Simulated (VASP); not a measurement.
# SnTe (Fm-3m) in VASP: settings compared

Aim: see how the results for SnTe move with the level of theory and the settings. Levels: HSE06, r2SCAN, PBEsol, PBE. Tasks: band structure, phonons.

Program: VASP 6.6.1. These are calculated values, not measurements. Logs are shortened: lines on timing, memory, paths and dates and some standing lists are left out, and cuts for length are marked.

**Measured values to compare with.**

A printed reference work, textbook reports, for a bulk crystal of SnTe at 300 K: band gap 0.18 eV (direct).

How close the calculation comes is told below.

**1. Starting point**

Symmetry: Fm-3m, No. 225, cubic system. The conventional cell has a = 6.290 Å, b = 6.290 Å, c = 6.290 Å, α = 90.00°, β = 90.00°, γ = 90.00°. Around Sn (site symmetry m-3m) lie 6 Te at 3.14 Å. Te (site symmetry m-3m) has 6 Sn at 3.14 Å as nearest neighbours.

**2. Band structure, HSE06, spin-orbit coupling, no magnetisation**

File POSCAR:

```
SnTe                                    
1.0
    0.0000000000      3.1448388752      3.1448388752
    3.1448388752      0.0000000000      3.1448388752
    3.1448388752      3.1448388752      0.0000000000
  Sn              Te            
     1     1
Direct
     0.0000000000000000    0.0000000000000000    0.0000000000000000
     0.5000000000000000    0.5000000000000000    0.5000000000000000
```

File INCAR.step1:

```
  ALGO = Normal
  EDIFF = 1E-5
  ENCUT = 520
  GGA = PE
  GGA_COMPAT = False
  ISIF = 2
  ISMEAR = 0
  KPAR = 4
  LASPH = True
  LCHARG = False
  LORBIT = 11
  LREAL = False
  LSORBIT = True
  LWAVE = True
  MAGMOM = 0 0 0 0 0 0
  NELM = 80
  PREC = Accurate
  SIGMA = 0.03
```

File INCAR.step2:

```
  ALGO = Normal
  EDIFF = 1E-6
  ENCUT = 520
  GGA = PE
  GGA_COMPAT = False
  HFSCREEN = 0.2
  ISIF = 2
  ISMEAR = 0
  ISTART = 1
  KPAR = 4
  LASPH = True
  LCHARG = False
  LHFCALC = True
  LORBIT = 11
  LREAL = False
  LSORBIT = True
  LWAVE = False
  MAGMOM = 0 0 0 0 0 0
  NELM = 80
  PREC = Accurate
  PRECFOCK = Fast
  SIGMA = 0.03
```

File KPOINTS:

```
k-points
0
Gamma
  4 4 4
```

File KPOINTS_OPT:

```
explicit points
6
Reciprocal
 0.0000000000  0.0000000000  0.0000000000 1
 0.3750000000  0.3750000000  0.7500000000 1
 0.5000000000  0.5000000000  0.5000000000 1
 0.6250000000  0.2500000000  0.6250000000 1
 0.5000000000  0.2500000000  0.7500000000 1
 0.5000000000  0.0000000000  0.5000000000 1
```

Potentials or basis: VASP PAW PBE potentials, release 64 (Sn_d, Te).

Command:

```
$ cat potpaw_PBE.64/Sn_d/POTCAR potpaw_PBE.64/Te/POTCAR > POTCAR
$ cp INCAR.step1 INCAR
$ mpirun -np 4 vasp_ncl > vasp.out
$ cp INCAR.step2 INCAR
$ mpirun -np 4 vasp_ncl > vasp.out
```

OUTCAR:

```text
EDIFF = 1E-6
   ENCUT = 520
   GGA = PE
   HFSCREEN = 0.2
   ISIF = 2
   ISMEAR = 0
   ISTART = 1
   LASPH = True
   LHFCALC = True
   LORBIT = 11
   LREAL = False
   LSORBIT = True
   NELM = 80
   PREC = Accurate
   PRECFOCK = Fast

 ion  position               nearest neighbor table
   1  0.000  0.000  0.000-   2 3.14   2 3.14   2 3.14   2 3.14   2 3.14   2 3.14
   2  0.500  0.500  0.500-   1 3.14   1 3.14   1 3.14   1 3.14   1 3.14   1 3.14

  LATTYP: Found a face centered cubic cell.
 ALAT       =     6.2896777504

  Lattice vectors:

 A1 = (   0.0000000000,   3.1448388752,   3.1448388752)
 A2 = (   3.1448388752,   0.0000000000,   3.1448388752)
 A3 = (   3.1448388752,   3.1448388752,   0.0000000000)

Analysis of symmetry for initial positions (statically):
=====================================================================
 Subroutine PRICEL returns:
 Original cell was already a primitive cell.

 Routine SETGRP: Setting up the symmetry group for a
 face centered cubic supercell.

 Subroutine GETGRP returns: Found 48 space group operations
 (whereof 48 operations were pure point group operations)
 out of a pool of 48 trial point group operations.

The static configuration has the point symmetry O_h .

Analysis of symmetry for dynamics (positions and initial velocities):
=====================================================================
 Subroutine PRICEL returns:
 Original cell was already a primitive cell.

 Routine SETGRP: Setting up the symmetry group for a
 face centered cubic supercell.

 Subroutine GETGRP returns: Found 48 space group operations
 (whereof 48 operations were pure point group operations)
 out of a pool of 48 trial point group operations.

The dynamic configuration has the point symmetry O_h .

Analysis of structural, dynamic, and magnetic symmetry:
=====================================================================
 Subroutine PRICEL returns:
 Original cell was already a primitive cell.

 Routine SETGRP: Setting up the symmetry group for a
 face centered cubic supercell.

 Subroutine GETGRP returns: Found 48 space group operations
 (whereof 48 operations were pure point group operations)
 out of a pool of 48 trial point group operations.

The overall configuration has the point symmetry O_h .

 Subroutine INISYM returns: Found 48 space group operations
 (whereof 48 operations are pure point group operations),
 and found     1 'primitive' translations

----------------------------------------------------------------------------------------

                                     Primitive cell

  volume of cell :      62.2050

  direct lattice vectors                    reciprocal lattice vectors
     0.000000000  3.144838875  3.144838875    -0.158990657  0.158990657  0.158990657
     3.144838875  0.000000000  3.144838875     0.158990657 -0.158990657  0.158990657
     3.144838875  3.144838875  0.000000000     0.158990657  0.158990657 -0.158990657

  length of vectors
     4.447473789  4.447473789  4.447473789     0.275379896  0.275379896  0.275379896

  position of ions in fractional coordinates (direct lattice)
     0.000000000  0.000000000  0.000000000
     0.500000000  0.500000000  0.500000000

  ion indices of the primitive-cell ions
   primitive index   ion index
                 1           1
                 2           2

----------------------------------------------------------------------------------------

 KPOINTS: k-points

Automatic generation of k-mesh.
 Grid dimensions read from file:
 generate k-points for:    4    4    4

 Generating k-lattice:

  Cartesian coordinates                     Fractional coordinates (reciprocal lattice)
    -0.039747664  0.039747664  0.039747664     0.250000000  0.000000000  0.000000000
     0.039747664 -0.039747664  0.039747664     0.000000000  0.250000000  0.000000000
[... 71 lines left out ...]
   NKREDY  =     1    reduce k-point grid by
   NKREDZ  =     1    reduce k-point grid by
   AEXX    =    0.2500 exact exchange contribution
   HFSCREEN=    0.2000 screening length (either q_TF or 0.3 A-1)
   HFSCREENC=   0.2000 screening length for correlation (either q_TF or 0.3 A-1)
   ENCUTFOCK=  -1.0 apply spherical cutoff to Coloumb kernel
   IVDW    =     0    specifies the selected vdW correction
   LEPSILON=     F    determine dielectric tensor
   LRPA    =     F    only Hartree local field effects (RPA)
 Gauss-broadening in eV      SIGMA  =   0.03
  energy-cutoff  :      520.00
  volume of cell :       62.20
 maximum number of plane-waves:      3400
 NGX is ok and might be reduce to    36
  NGX = 18; NGY = 18; NGZ = 18

 number of electron      19.9999998 magnetization       0.0000000      0.0000001      0.0000000

 number of electron      19.9999998 magnetization      -0.0000000     -0.0000001     -0.0000000

 number of electron      19.9999998 magnetization      -0.0000000     -0.0000000      0.0000000

 number of electron      19.9999998 magnetization       0.0000000      0.0000000     -0.0000000

 Free energy of the ion-electron system (eV)
  ---------------------------------------------------
  ext. energy  EPLUGINS =         0.00000000
  ---------------------------------------------------
  free energy    TOTEN  =        -9.19157515 eV

  energy without entropy =       -9.19157515  energy(sigma->0) =       -9.19157515

 E-fermi :   7.0003     XC(G=0):  -7.9411

 val. band max:        6.8735384233   @ k =   0.5000   0.0000   0.0000
 cond. band min:       7.1267795748   @ k =   0.5000   0.0000   0.0000
 fundamental gap:      0.2532411515
 Fermi energy:         7.0002858855

 k-point     1 :       0.0000    0.0000    0.0000
  band No.  band energies     occupation
      1     -18.0422      1.00000
      2     -18.0422      1.00000
      3     -18.0422      1.00000
      4     -18.0422      1.00000
      5     -16.9812      1.00000
      6     -16.9812      1.00000
[... 237 lines left out ...]
     27      13.6705      0.00000
     28      13.6709      0.00000

------------------------ aborting loop because EDIFF is reached ----------------------------------------

  FORCE on cell =-STRESS in cart. coord.  units (eV):
  Direction    XX          YY          ZZ          XY          YZ          ZX
  --------------------------------------------------------------------------------------
  -------------------------------------------------------------------------------------
  Total        0.1078092      0.1078092      0.1078092     -0.0000000     -0.0000000      0.0000000
  in kB        2.7767791      2.7767791      2.7767791     -0.0000000     -0.0000000      0.0000000
  external PRESSURE =       2.7767791 kB  Pullay stress =       0.0000000 kB

 VOLUME and BASIS-vectors are now :
 -----------------------------------------------------------------------------
  energy-cutoff  :      520.00
  volume of cell :       62.20
      direct lattice vectors                 reciprocal lattice vectors
     0.000000000  3.144838875  3.144838875    -0.158990657  0.158990657  0.158990657
     3.144838875  0.000000000  3.144838875     0.158990657 -0.158990657  0.158990657
     3.144838875  3.144838875  0.000000000     0.158990657  0.158990657 -0.158990657

 POSITION                                       TOTAL-FORCE (eV/Angst)
 -----------------------------------------------------------------------------------
      0.00000      0.00000      0.00000        -0.000000     -0.000000      0.000000
      3.14484      3.14484      3.14484         0.000000      0.000000     -0.000000
 -----------------------------------------------------------------------------------
    total drift:                               -0.000001     -0.000001     -0.000000

  FREE ENERGIE OF THE ION-ELECTRON SYSTEM (eV)
  ---------------------------------------------------
  free  energy   TOTEN  =        -9.1915751502 eV

  energy  without entropy=       -9.1915751501  energy(sigma->0) =       -9.19157515

 Spin-Orbit-Coupling matrix elements

 Ion:    1  E_soc:     -0.1080799
 l=   1
     0.0000000    -0.0122139    -0.0122139
    -0.0122139     0.0000000    -0.0122139
    -0.0122139    -0.0122139     0.0000000
 l=   2
     0.0000000    -0.0011529     0.0000000    -0.0011529    -0.0046465
    -0.0011529     0.0000000    -0.0034849    -0.0011529    -0.0011616
     0.0000000    -0.0034849     0.0000000    -0.0034849     0.0000000
    -0.0011529    -0.0011529    -0.0034849     0.0000000    -0.0011616
    -0.0046465    -0.0011616     0.0000000    -0.0011616     0.0000000
 l=   3
     0.0000000     0.0000000     0.0000000     0.0000000     0.0000000     0.0000000     0.0000000
     0.0000000     0.0000000     0.0000000     0.0000000     0.0000000     0.0000000     0.0000000
     0.0000000     0.0000000     0.0000000     0.0000000     0.0000000     0.0000000     0.0000000
     0.0000000     0.0000000     0.0000000     0.0000000     0.0000000     0.0000000     0.0000000
     0.0000000     0.0000000     0.0000000     0.0000000     0.0000000     0.0000000     0.0000000
     0.0000000     0.0000000     0.0000000     0.0000000     0.0000000     0.0000000     0.0000000
     0.0000000     0.0000000     0.0000000     0.0000000     0.0000000     0.0000000     0.0000000

 Ion:    2  E_soc:     -0.1884969
 l=   1
     0.0000000    -0.0314886    -0.0314886
    -0.0314886     0.0000000    -0.0314886
    -0.0314886    -0.0314886     0.0000000
 l=   2
     0.0000000    -0.0000353     0.0000000    -0.0000353     0.0001078
    -0.0000353     0.0000000     0.0000808    -0.0000353     0.0000269
     0.0000000     0.0000808     0.0000000     0.0000808     0.0000000
    -0.0000353    -0.0000353     0.0000808     0.0000000     0.0000269
     0.0001078     0.0000269     0.0000000     0.0000269     0.0000000
 l=   3
     0.0000000     0.0000000     0.0000000     0.0000000     0.0000000     0.0000000     0.0000000
     0.0000000     0.0000000     0.0000000     0.0000000     0.0000000     0.0000000     0.0000000
     0.0000000     0.0000000     0.0000000     0.0000000     0.0000000     0.0000000     0.0000000
     0.0000000     0.0000000     0.0000000     0.0000000     0.0000000     0.0000000     0.0000000
     0.0000000     0.0000000     0.0000000     0.0000000     0.0000000     0.0000000     0.0000000
     0.0000000     0.0000000     0.0000000     0.0000000     0.0000000     0.0000000     0.0000000
     0.0000000     0.0000000     0.0000000     0.0000000     0.0000000     0.0000000     0.0000000

 total charge

# of ion       s       p       d       tot
------------------------------------------
    1        1.373   0.746   9.989  12.107
    2        1.360   2.081   0.032   3.472
--------------------------------------------------
tot          2.733   2.826  10.021  15.580

 magnetization (x)

# of ion       s       p       d       tot
------------------------------------------
    1       -0.000   0.000   0.000  -0.000
    2        0.000   0.000  -0.000  -0.000
--------------------------------------------------
tot         -0.000   0.000  -0.000  -0.000

 magnetization (y)

# of ion       s       p       d       tot
------------------------------------------
    1       -0.000   0.000   0.000  -0.000
    2        0.000   0.000  -0.000  -0.000
--------------------------------------------------
tot         -0.000   0.000  -0.000  -0.000

 magnetization (z)

# of ion       s       p       d       tot
------------------------------------------
    1        0.000   0.000  -0.000   0.000
    2       -0.000   0.000  -0.000   0.000
--------------------------------------------------
tot          0.000   0.000  -0.000   0.000
```

It took 8.3 min on 4 MPI ranks of Intel Xeon Platinum 8488C (Sapphire Rapids), shared host; peak memory 0.45 GiB.

Results:

| Item | Value |
| --- | --- |
| Free energy | -9.1916 eV |
| Pressure | 0.3 GPa |
| Valence electrons inside the program's atomic spheres | Sn 12.11; Te 3.47 |

Caveat: the k mesh is coarse (spacing up to 0.43 Å⁻¹), so the values aren't converged, least of all with exact exchange; the PAW data sets were made with another functional, which shifts forces and pressure a little.

(Continued in part 2 of 3.)
